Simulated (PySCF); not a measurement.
**NF3 (nitrogen trifluoride): levels of theory compared**

We compute a comparison of 6 runs (BCCD(T)/STO-6G, CCSDT(Q)/STO-6G, CCSDT/STO-6G, NEVPT2(2,2)/STO-6G, QCISD(T)/STO-6G, CISD/STO-6G) of NF3 (nitrogen trifluoride). 

Program for the calculation: PySCF 2.14.0.

7 further runs of the same task are left out: 2 that didn't finish, 5 set aside as unsound or not needed.

**What is known from experiment.**

NF₃ is a trigonal pyramid with three equivalent N–F single bonds and a lone pair on nitrogen. Reference works give the bond length as 1.371 Å [4], 1.37 Å [5] and 1.36 ± 0.02 Å [6], and the F–N–F angle as 102.1° [5], 102.3° [7] and 102.5 ± 1.5° [6]. These compiled geometries are a guide rather than a fine test.

The compiled rotational constants are more precise: B₀ = 0.356282 cm⁻¹ for the ¹⁴N species [9], and 10680.96 MHz perpendicular to the symmetry axis, from rotational spectroscopy [10]. After conversion of units they agree to about one part in 10⁵. A bond length of 1.371 Å with an angle of 102.1° reproduces them to about 0.1%, whereas 1.36 Å with 102.5° gives a constant more than 1% too large, though still within the uncertainty of that bond length.

Two compiled fundamentals belong to the N–F stretches: ν₁, the symmetric one, at 1032 cm⁻¹ and ν₃, the degenerate one, at 905 cm⁻¹ [13].

The mean N–F bond energy is compiled as 66.7 kcal/mol [8]. Removing the first fluorine, NF₃ → NF₂ + F, takes 58.4 ± 4.4 kcal/mol [3], a different quantity. This was derived through a thermochemical cycle from the N₂F₄ dissociation enthalpy, measured by mass spectrometry, and literature formation enthalpies, among them −29.7 ± 1.8 kcal/mol for NF₃, quoted from earlier work [3].

For the formation enthalpy of the gas, reference works give a standard value of −132.1 kJ/mol [1], about −32 kcal/mol, and −30.06 ± 0.3 kcal/mol for the ideal gas at 0 K [2]. The gap between these two has the sign and rough size expected for warming from 0 K to room temperature. Putting the standard value into the cycle would raise the first dissociation energy by about 2 kcal/mol, well inside its uncertainty.

A static calculation should give harmonic stretching wavenumbers roughly 20 cm⁻¹ above the fundamentals, an equilibrium rotational constant slightly above B₀, and an atomisation energy larger by the zero-point energy, roughly 6 kcal/mol.

The compiled dipole moments are small and close together: 0.23 D [5], 0.235 D [11] and 0.24 D [12]. Reference works also give a ¹⁴N quadrupole coupling with a magnitude of 7.07 MHz in the gas [14] (the constant along the symmetry axis is negative) and an average ground-state dipole polarizability of 3.62 × 10⁻²⁴ cm³ [15]. The latter is a static value that likely includes a vibrational part, so a purely electronic polarizability should come out clearly lower. The compiled first ionisation energy, 13.2 eV [16], is an old value; the modern one is near 13 eV.

Sources

[1] a printed reference work, on standard thermodynamic data of inorganic substances
[2] a printed reference work, on enthalpies of formation of small gas molecules
[3] "Mass Spectrometric Study of NF2, NF3, N2F2, and N2F4" (1961, doi:10.6028/jres.065A.041)
[4] a printed reference work, on bond lengths, covalent radii and electronegativity differences
[5] a printed reference work, on dipole moments and bond data of small molecules
[6] a printed reference work, on bond lengths and angles of inorganic molecules
[7] a printed reference work, on bond angles and electron pair repulsion in molecules
[8] a printed reference work, on polar covalence and bond energies of gaseous halides
[9] a printed reference work, on rotational constants and geometries of four-atomic molecules
[10] a printed reference work, on rotational energy levels of symmetric rotor molecules
[11] a printed reference work, on permittivity and dipole moments of gases
[12] a printed reference work, on molecular shape and dipole moments of molecules
[13] a printed reference work, on rotational constants, vibrational frequencies and rotation barriers of molecules
[14] a printed reference work, on nuclear quadrupole resonance of inorganic compounds
[15] a printed reference work, on average electric dipole polarizabilities of molecules
[16] a printed reference work, on ionisation energies of atoms and small molecules

This is context; the session makes no direct comparison.

### 1 Starting point

NF3: 4 atoms, total charge 0, spin state singlet. SMILES: `FN(F)F`. The shape is that of a PBE0-D4/def2-TZVP optimisation.

Bond lengths: F1–N2 1.360 Å, N2–F3 1.360 Å, N2–F4 1.360 Å. Angles: F1–N2–F3 102.1°, F1–N2–F4 102.1°, F3–N2–F4 102.1°.

### 2 A single-point energy at BCCD(T)/STO-6G (run 1)

Contents of geometry.xyz:

```xyz
4
F3N
F      0.614010     0.000340     1.066930
N      0.353420    -0.074150    -0.266250
F     -0.636280    -1.006490    -0.312240
F     -0.331150     1.080310    -0.488440
```

Contents of calc.py:

```python
# FN(F)F
from pyscf import gto, scf, cc
from pyscf.cc.bccd import bccd_kernel_

molecule = gto.M(
    atom='geometry.xyz',
    max_memory=1860,
    basis='sto-6g',
    spin=0,
    verbose=4,
)

mf = scf.RHF(molecule)
mf.conv_tol = 1e-10
mf.kernel()
if not mf.converged:
    mf = mf.newton().run(mf.mo_coeff, mf.mo_occ)

mycc = cc.CCSD(mf, frozen=4).run()
mycc = bccd_kernel_(mycc, diis=True)
e_t = mycc.ccsd_t()
etot = mycc.e_tot + e_t
print(f'total energy: {etot:.8f} hartree')
```

Launch:

```
$ OMP_NUM_THREADS=1 python calc.py
```

Output:

```text
PySCF version 2.14.0

[... 56 lines left out ...]
converged SCF energy = -351.048010141179
[... 12 lines left out ...]
Init t2, MP2 energy = -351.153291064334  E_corr(MP2) -0.105280923155267
[... 12 lines left out ...]
CCSD converged
[... 26 lines left out ...]
CCSD converged
[... 21 lines left out ...]
CCSD converged
[... 3 lines left out ...]
******** <class 'pyscf.cc.ccsd.CCSD'> ********
CC2 = 0
CCSD nocc = 13, nmo = 16
frozen orbitals 4
max_cycle = 50
direct = 0
conv_tol = 1e-07
conv_tol_normt = 1e-05
diis_space = 6
diis_start_cycle = 0
diis_start_energy_diff = 1e+09
Init E_corr(CCSD) = -0.144973310206322
cycle = 1  E_corr(CCSD) = -0.145036721580521  dE = -6.34113742e-05  norm(t1,t2) = 0.000680547
cycle = 2  E_corr(CCSD) = -0.145007947787417  dE = 2.87737931e-05  norm(t1,t2) = 7.21771e-05
cycle = 3  E_corr(CCSD) = -0.145009685226929  dE = -1.73743951e-06  norm(t1,t2) = 2.73352e-05
cycle = 4  E_corr(CCSD) = -0.145007923291587  dE = 1.76193534e-06  norm(t1,t2) = 7.75266e-06
cycle = 5  E_corr(CCSD) = -0.145007837489119  dE = 8.58024676e-08  norm(t1,t2) = 2.68996e-06
CCSD converged
E(CCSD) = -351.1883431688412  E_corr = -0.1450078374891189
BCC iter:    2  E:    -351.188343168841  dE:    9.386e-06  |t1|:    8.668e-06
CCSD(T) correction = -0.00439534416930285
total energy: -351.19273851 hartree
```

Wall time 0.98 s (1 thread of Arm Neoverse V2, shared host); peak memory 0.1 GiB.

### 3 A single-point energy at CCSDT(Q)/STO-6G (run 2)

Contents of job.py:

```python
from pyscf import gto, scf, cc

mol = gto.M(
    atom='''
F        0.614010       0.000340       1.066930
N        0.353420      -0.074150      -0.266250
F       -0.636280      -1.006490      -0.312240
F       -0.331150       1.080310      -0.488440
''',
    charge=0,
    basis='sto-6g',
    verbose=3,
    max_memory=1860,
)

mf = scf.RHF(mol)
mf.conv_tol = 1e-10
mf.kernel()
if not mf.converged:
    mf = mf.newton().run(mf.mo_coeff, mf.mo_occ)

mycc = cc.CCSDT(mf, frozen=4)
mycc.kernel()
e_bracket, e_q = mycc.ccsdt_q()
energy = mycc.e_tot + e_q
print('Final energy', energy)
```

Launch:

```
$ OMP_NUM_THREADS=1 python job.py
```

Output:

```text
converged SCF energy = -351.048010141179
_make_eris_incore_RCCSDT

WARN: A large `blksize` is being used, which may cause large memory consumption
      for storing contraction intermediates. If memory is sufficient, consider using
      `pyscf.cc.rccsdt_highm.RCCSDT` instead.

RCCSDT converged
E(RCCSDT) = -351.1941264529231   E_corr = -0.146116311744057
E_corr(same-spin) = -0.0138747240115511
E_corr(oppo-spin) = -0.132241587732506
_make_eris_incore_RCCSDT
Final energy -351.194283492696
```

It took 6 s on 1 thread of Arm Neoverse V2, shared host; peak memory 0.11 GiB.

Runs 3 to 5 aren't shown in full; the table further down has their settings and results.

### 4 The energy at CISD/STO-6G (run 6)

Contents of calc.py:

```python
from pyscf import gto, scf, ci

system = gto.M(
    atom='''
F      1.160311     0.000643     2.016205
N      0.667867    -0.140123    -0.503140
F     -1.202395    -1.901990    -0.590048
F     -0.625783     2.041490    -0.923018
''',
    basis='sto-6g',
    verbose=4,
    unit='bohr',
    max_memory=1860,
)

calc0 = scf.RHF(system)
calc0.conv_tol = 1e-10
calc0.kernel()
if not calc0.converged:
    calc0 = calc0.newton().run(calc0.mo_coeff, calc0.mo_occ)

cisd = ci.CISD(calc0, frozen=4)
cisd.kernel()
energy = cisd.e_tot
print('E(%s) = %.9f' % ('CISD', energy))
```

Launch:

```
$ OMP_NUM_THREADS=1 python calc.py
```

Output:

```text
PySCF version 2.14.0

[... 56 lines left out ...]
converged SCF energy = -351.0480101307
[... 1 line left out ...]
******** <class 'pyscf.ci.cisd.RCISD'> ********
CISD nocc = 13, nmo = 16
frozen orbitals 4
max_cycle = 50
direct = 0
conv_tol = 1e-09
max_cycle = 50
max_space = 12
lindep = 0
nroots = 1
Init t2, MP2 energy = -0.105280913264545
RCISD converged
E(RCISD) = -351.1835213859694  E_corr = -0.1355112552694675
E(CISD) = -351.183521386
```

Run time: 0.72 s. Hardware: 1 thread of Arm Neoverse V2, shared host; peak memory 0.1 GiB.

### 5 Overview of the runs

```tsv
run	level	frozen core orbitals	active selection	energy (Eh)	correlation energy (mEh)	wall time
1	BCCD(T)/STO-6G	4	–	-351.192739	-144.7	0.98 s
2	CCSDT(Q)/STO-6G	4	–	-351.194283	-146.3	6 s
3	CCSDT/STO-6G	4	–	-351.194126	-146.1	2.1 s
4	NEVPT2(2,2)/STO-6G	–	mp2 natural orbitals	-351.162615	–	1 s
5	QCISD(T)/STO-6G	4	–	-351.193452	-145.4	0.88 s
6	CISD/STO-6G	4	–	-351.183521	-135.5	0.72 s
```

### 6 Outcome

| quantity | value |
| --- | --- |
| run 6: total energy | -351.18352 Eh |
| run 6: dipole moment (Hartree–Fock density) | 0.35 D |
| run 6: HOMO energy (Hartree–Fock orbitals) | -10.96 eV |
| run 6: LUMO energy (Hartree–Fock orbitals) | 12.27 eV |
| run 6: HOMO–LUMO gap (Hartree–Fock orbitals) | 23.23 eV |
| run 6: correlation energy (4 core orbitals frozen) | -135.5 mEh |

**Reading.** In runs 1, 2, 3, 4, 5, 6 the basis is minimal, so the values are rough. All runs together took 12 s, the longest 6 s.
